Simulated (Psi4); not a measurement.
# CAM-B3LYP/6-31G(d) (density fitting with def2-universal-jkfit, spherical functions, sweep point 3) run of SF2 (sulfur difluoride)

Aim: the vertical singlet–triplet gap of SF2 (sulfur difluoride) at CAM-B3LYP/6-31G* (density fitting with def2-universal-jkfit, spherical functions, sweep point 3), from 2 runs. 

Program for the calculation: Psi4 1.11.

2 further runs of the same task are left out: 2 set aside as unsound or not needed.

**What is known from experiment.**

Sulfur difluoride (SF$_2$), free molecule

Sulfur difluoride is a bent triatomic molecule with a singlet ground state, $\tilde{X}\,^1A_1$ [5]. The data below refer to the gas, except for one set of vibrational frequencies measured in a matrix.

Microwave spectroscopy gives an S–F bond length of $1.5921$ Å and an F–S–F angle of $98.20^\circ$, as compiled in a reference work [2]. A second compilation lists $158.8$ pm and $98^\circ$ [1]. The two lengths differ by about $0.4$ pm, while the angles agree to the nearest degree.

The electric dipole moment is tabulated as $3.50 \times 10^{-30}$ C m [3] and as $1.05$ D [4], which are the same value to the precision quoted.

For the vibrational fundamentals of the ground state, a compilation of gas-phase spectroscopy gives $840$ cm$^{-1}$ for the symmetric stretch $\nu_1$, $357$ cm$^{-1}$ for the bend $\nu_2$ and $809$ cm$^{-1}$ for the antisymmetric stretch $\nu_3$ [7]. Later high-resolution work on the gas places $\nu_3$ a few wavenumbers higher. Compiled values for the matrix-isolated molecule are $825.4$, $357.5$ and $799.2$ cm$^{-1}$ in the same order [6]. The matrix values of the two stretches are thus lower by about $15$ and $10$ cm$^{-1}$, whereas the bend is almost unchanged. Anharmonicity puts the observed stretching fundamentals below the corresponding harmonic frequencies, by roughly $10$ cm$^{-1}$.

Three $5p$ Rydberg states have been observed by mass-selective (3+1) resonance-enhanced multiphoton ionization of $^{32}$SF$_2$, made by a pulsed discharge through SF$_6$ and argon in a molecular beam [5]. Their 0–0 band origins, given as three-photon energies above the vibrationless level of the ground state, are $71837$ cm$^{-1}$ for $\tilde{K}(5p_1)$, $72134$ cm$^{-1}$ for $\tilde{L}(5p_2)$ and $72336$ cm$^{-1}$ for $\tilde{M}(5p_3)$ [5]. These are energies between vibrational levels, and neither vertical excitation energies nor maxima of one-photon absorption. The symmetric S–F stretch, read from the band intervals of each progression, is $915$ cm$^{-1}$ in $\tilde{K}$, $912$ cm$^{-1}$ in $\tilde{L}$ and $926$ cm$^{-1}$ in $\tilde{M}$ [5]. These three frequencies describe the excited states and are to be compared with calculations on those states, not on the ground state.

Sources

[1] a printed reference work, on bonding and geometry of period 3 fluorides
[2] a printed reference work, on gas-phase molecular structures of inorganic molecules
[3] a printed reference work, on dipole and quadrupole moments of gas molecules
[4] a printed reference work, on electric dipole moments of small molecules
[5] "Observation of the 5p Rydberg states of sulfur difluoride radical by resonance-enhanced multiphoton ionization spectroscopy" (2008, arXiv:0808.1200)
[6] a printed reference work, on vibrational frequencies of triatomic metal halide molecules
[7] a printed reference work, on vibrational frequencies of triatomic metal halides

This is context; the session makes no direct comparison.

### 1 The molecule

The species is SF2 (3 atoms), meant as a singlet with charge 0. SMILES: `FSF`. Geometry: relaxed at PBE0-D4/def2-TZVP.

Bond lengths: F1–S2 1.590 Å, S2–F3 1.590 Å. Angles: F1–S2–F3 98.6°.

### 2 A single-point energy at CAM-B3LYP/6-31G(d) (density fitting with def2-universal-jkfit, spherical functions, sweep point 3)

File calc.inp:

```
memory 1600 mb

molecule {
  F      0.440140     1.116450     0.365400
  S     -0.601990     0.126530    -0.315250
  F      0.161840    -1.242970    -0.050150
  symmetry c1
}

set puream true
set scf_type df
set dft_radial_points 99
set dft_spherical_points 590
set df_basis_scf def2-universal-jkfit

energy('cam-b3lyp/6-31G*')
print_variables()
```

On the command line:

```console
psi4 -n 1 calc.inp calc.out
```

calc.out:

```text
[...]
  Running in c1 symmetry.
[...]
  Nuclear repulsion =  113.601141047721853
[...]
  Multiplicity = 1
[...]
  Nalpha       = 17
  Nbeta        = 17
[...]
    Number of basis functions: 46
[...]
   @DF-RKS iter   1:  -597.70105193039399   -2.08923e-01   7.61857e-03 ADIIS/DIIS
[...]
   @DF-RKS iter   7:  -597.74297701431647   -1.05604e-08   4.33968e-07 DIIS
[...]
    Orbital Energies [Eh]
    ---------------------
    Doubly Occupied:
       1A    -89.078170     2A    -24.801474     3A    -24.801447
       4A     -8.138437     5A     -6.108098     6A     -6.103280
       7A     -6.087980     8A     -1.337422     9A     -1.293324
      10A     -0.808393    11A     -0.624271    12A     -0.585328
      13A     -0.568267    14A     -0.515761    15A     -0.500092
      16A     -0.483236    17A     -0.305499
[...]
  @DF-RKS Final Energy:  -597.74297701431647
   => Energetics <=
    Nuclear Repulsion Energy =            113.6011410477218533
    One-Electron Energy =               -1054.0434929509112862
    Two-Electron Energy =                 377.9802285594409454
    DFT Exchange-Correlation Energy =     -35.2808536705679003
    Empirical Dispersion Energy =           0.0000000000000000
    VV10 Nonlocal Energy =                  0.0000000000000000
    Total Energy =                       -597.7429770143164660
[...]
 Multipole Moments:
 ------------------------------------------------------------------------------------
     Multipole            Electronic (a.u.)      Nuclear  (a.u.)        Total (a.u.)
 ------------------------------------------------------------------------------------
 L = 1.  Multiply by 2.5417464519 to convert [e a0] to [Debye]
 Dipole X            :          0.4299816           -0.8932284           -0.4632469
 Dipole Y            :         -0.0804623            0.1671378            0.0866755
 Dipole Z            :          0.0000000            0.0000000            0.0000000
 Magnitude           :                                                    0.4712858
[...]
```

Run time: 6.3 s. Hardware: 1 thread of Intel Xeon at 2.70GHz, shared host; peak memory 0.42 GiB.

### 3 The triplet

File input.inp:

```
memory 1600 MB

molecule {
  0 3
  F      0.440140     1.116450     0.365400
  S     -0.601990     0.126530    -0.315250
  F      0.161840    -1.242970    -0.050150
  symmetry c1
}

set {
  basis 6-31G*
  reference uks
  puream true
  scf_type df
  dft_radial_points 99
  dft_spherical_points 590
  df_basis_scf def2-universal-jkfit
  maxiter 100
}

result = energy('cam-b3lyp')
```

On the command line:

```console
psi4 -n 1 input.inp input.out
```

input.out:

```text
[...]
  Running in c1 symmetry.
[...]
  Nuclear repulsion =  113.601141047721853
[...]
  Multiplicity = 3
[...]
  Nalpha       = 18
  Nbeta        = 16
[...]
    Number of basis functions: 46
[...]
   @DF-UKS iter   1:  -597.58923669179387   -9.71077e-02   8.13132e-03 DIIS/ADIIS
[...]
   @DF-UKS iter   8:  -597.63961807014198   -4.53740e-08   8.93975e-07 DIIS
[...]
   @S^2 Observed:                2.004807939E+00
[...]
    Orbital Energies [Eh]
    ---------------------
    Alpha Occupied:
       1A    -89.099862     2A    -24.802285     3A    -24.802249
       4A     -8.156432     5A     -6.121617     6A     -6.119678
       7A     -6.118380     8A     -1.348720     9A     -1.302748
      10A     -0.839666    11A     -0.642986    12A     -0.595609
      13A     -0.595188    14A     -0.532973    15A     -0.507890
      16A     -0.503427    17A     -0.358055    18A     -0.202423
    Alpha Virtual:
      19A      0.023818    20A      0.292221    21A      0.350096
      22A      0.375351    23A      0.385038    24A      0.686515
      25A      0.697644    26A      0.705579    27A      0.832268
[...]
  @DF-UKS Final Energy:  -597.63961807014198
   => Energetics <=
    Nuclear Repulsion Energy =            113.6011410477218533
    One-Electron Energy =               -1053.7476025180967554
    Two-Electron Energy =                 377.7919856273730375
    DFT Exchange-Correlation Energy =     -35.2851422271400565
    Empirical Dispersion Energy =           0.0000000000000000
    VV10 Nonlocal Energy =                  0.0000000000000000
    Total Energy =                       -597.6396180701419780
[...]
 Multipole Moments:
 ------------------------------------------------------------------------------------
     Multipole            Electronic (a.u.)      Nuclear  (a.u.)        Total (a.u.)
 ------------------------------------------------------------------------------------
 L = 1.  Multiply by 2.5417464519 to convert [e a0] to [Debye]
 Dipole X            :          0.6268719           -0.8932284           -0.2663566
 Dipole Y            :         -0.1173539            0.1671378            0.0497839
 Dipole Z            :          0.0000000            0.0000000            0.0000000
 Magnitude           :                                                    0.2709691
[...]
```

It took 7.8 s on 1 thread of Intel Xeon at 2.70GHz, shared host; peak memory 0.42 GiB.

### 4 Results

Level: CAM-B3LYP/6-31G* (density fitting with def2-universal-jkfit, spherical functions, sweep point 3).

| quantity | value |
| --- | --- |
| singlet: total energy | -597.74298 Eh |
| singlet: dipole moment | 1.20 D |
| singlet: HOMO energy | -8.31 eV |
| singlet: LUMO energy | 0.03 eV |
| singlet: HOMO–LUMO gap | 8.34 eV |
| triplet: total energy | -597.63962 Eh |
| triplet: dipole moment | 0.69 D |
| triplet: HOMO energy (highest over α and β) | -5.51 eV |
| triplet: LUMO energy (lowest over α and β) | -2.80 eV |
| triplet: ⟨S²⟩ | 2.005 |
| vertical energy of the triplet above the singlet | 2.813 eV |

At this shape the triplet lies 2.81 eV (271 kJ/mol) above the singlet.
